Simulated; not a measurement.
# H2S: vertical and adiabatic energies of changing the electron count, by script

Wanted for H2S: vertical and adiabatic energies of changing the electron count. SMILES: S.

Computed with an electronic-structure code, driven from Python. Level of theory: CAM-B3LYP/def2-SVP.

**1. The structure**

Bond lengths: S1–H2 1.341 Å, S1–H3 1.341 Å. Angles: H2–S1–H3 93.4°.

No structure file is read: the coordinates are typed or built in the script.

**2. The script**

run_adiabatic.py

```python
import warnings

import dft
import numpy as np

warnings.simplefilter("ignore", dft.DeckWarning)

geometry = (
    dft.Crystal.molecule()
    .atom("S", [-0.0361, 0.6122, 0.0])
    .atom("H", [-0.956, -0.3635, 0.0])
    .atom("H", [0.9921, -0.2487, 0.0])
)

calculation = (
    geometry.calculation()
    .basis(gaussian="def2-SVP")
    .functional("CAM-B3LYP")
    .accuracy("medium")
    .scf(lower_state_search="off")
)
symbols = [site.symbol for site in geometry.cartesian_sites]
start = np.array([site.position_ang for site in geometry.cartesian_sites], dtype=float)
data = calculation.relax(force_tolerance=0.01).run(threads=1, backend="cpu").report
end = np.array(data["positions_ang"])

minimum = dft.Crystal.molecule()
for symbol, place in zip(symbols, end):
    minimum = minimum.atom(symbol, place.tolist())
ion = (
    minimum.calculation()
    .basis(gaussian="def2-SVP")
    .functional("CAM-B3LYP")
    .accuracy("medium")
    .scf(lower_state_search="off")
    .charge(1)
    .spin("collinear", total=1)
)
vertical = ion.run(threads=1, backend="cpu").report
settled = ion.relax(force_tolerance=0.01, max_steps=80).run(threads=1, backend="cpu").report
print(f"vertical ionisation energy   {vertical['free_energy_ev'] - data['free_energy_ev']:.3f} eV")
print(f"adiabatic, no zero point     {settled['free_energy_ev'] - data['free_energy_ev']:.3f} eV")
print(f"relaxation energy of the ion {vertical['free_energy_ev'] - settled['free_energy_ev']:.3f} eV")
ionised = np.array(settled["positions_ang"])
print("final positions (A) and the move of each atom")
for symbol, xyz, old in zip(symbols, ionised, end):
    print(f"{symbol:2s} {xyz[0]:10.5f} {xyz[1]:10.5f} {xyz[2]:10.5f}   {np.linalg.norm(xyz - old):7.4f}")
```

**3. What the engine is handed**

The package turns the script's settings into the engine's input (first run):

```yaml
crystal:
  periodic: [false, false, false]
  atoms:
    - { symbol: S, position_ang: [-0.0361, 0.6122, 0.0] }
    - { symbol: H, position_ang: [-0.956, -0.3635, 0.0] }
    - { symbol: H, position_ang: [0.9921, -0.2487, 0.0] }
accuracy: medium
basis:
  gaussian:
    orbitals: def2-SVP
hamiltonian:
  xc: cam_b3lyp
scf:
  lower_state_search: "off"
relax:
  f_tol: 0.01
```

**4. Running it**

Run with:

```sh
python run_adiabatic.py
```

**Question.** What results will this script give? Wanted: vertical ionisation energy; adiabatic ionisation energy, no zero point.

**Answer**, as computed:

| quantity | value |
| --- | --- |
| vertical ionisation energy | 10.298 eV |
| adiabatic ionisation energy, no zero point | 10.285 eV |
| runs compared | 3 |

The ionisation energy is a difference of two total energies at the neutral geometry; letting the ion relax lowers it by 0.01 eV. A measured ionisation energy of H2S is 10.457 eV (a printed reference work, data compilation); the calculated 10.29 eV misses it by -1.6 %. 4 values of this kind are on record (10.457 to 15.5 eV); this one was drawn at random among those near the lowest. The relaxed geometry gives a rotational constant A of 10.216 cm⁻¹ for the commonest isotopes; measured is 10.374 cm⁻¹ (a printed reference work, data compilation), a miss of -1.5 %. Ground-state constants hold zero-point motion. Run 1: The relaxation took 2 moves; the largest shift is 0.009 Å, of atom 1 (S). The start was already close to the minimum. Run 3: After 2 moves the largest shift is 0.026 Å. The energies are electronic: no zero-point or thermal terms, and the basis set is short of its limit. The product may relax into another structure. The relaxation finds the nearest minimum, so the adiabatic value is an upper bound.

**Sources of the measured values.**

For the gas, Raman spectroscopy puts the symmetric stretch ν₁ at 2602 cm⁻¹ at room temperature, in a natural fluid inclusion that also holds CH₄, CO₂ and N₂ [3]. Infrared absorption of H₂S diluted in SF₆ has its characteristic peak at 2625 cm⁻¹ [2]. The first is assigned to ν₁ but lies roughly 10 cm⁻¹ below the value of the isolated molecule, as expected for a dense gas mixture. The second is a maximum within the rotational structure, not a band origin, and does not separate the symmetric from the antisymmetric stretch.

In ice at 10 K, H₂S formed from SO₂ and H atoms absorbs at 2559 cm⁻¹ [1]. A small band at 1860 cm⁻¹ in the deuterium experiment is assigned to the D–S stretch of solid D₂S [1]. Both belong to molecules with neighbours, which lower the stretching frequency, so the gas values suit a free-molecule calculation better. Harmonic S–H frequencies should be expected roughly 4% above the measured fundamentals.

Photofragment excitation of jet-cooled H₂S in argon gives a single rovibronic line, 0₀₀–1₁₀ (upper–lower), at 71877.7 cm⁻¹, and a feature dominated by 1₁₀–0₀₀ at 71916.5 cm⁻¹ [4]. The rotationless band origin lies between them. These lines test energy differences between specific levels, not a vertical excitation energy.

Sources

[1] "Chemical pathways of SO2 with hydrogen atoms on interstellar ice analogues" (2024, arXiv:2411.09129)
[2] "Electrochemical and Infrared Absorption Spectroscopy Detection of SF6 Decomposition Products" (2017, doi:10.3390/s17112627)
[3] "Phase transitions in natural C-O-H-N-S fluid inclusions - implications for gas mixtures and the behavior of solid H2S at low temperatures" (2021, doi:10.1038/s41467-021-27269-6)
[4] "Rotational and nuclear-spin level dependent photodissociation dynamics of H2S" (2021, doi:10.1038/s41467-021-24782-6)

From a printed reference work, data compilation, for the gas of H2S: ionisation energy 10.457 eV; rotational constant 10.374 cm⁻¹.

Run times: 4 timed runs behind this (inputs of 3 atoms) took 0.37 to 2.7 s of wall time each, on one thread of Arm Neoverse V2. The hosts were shared, so the times are rough. The program was a development build.
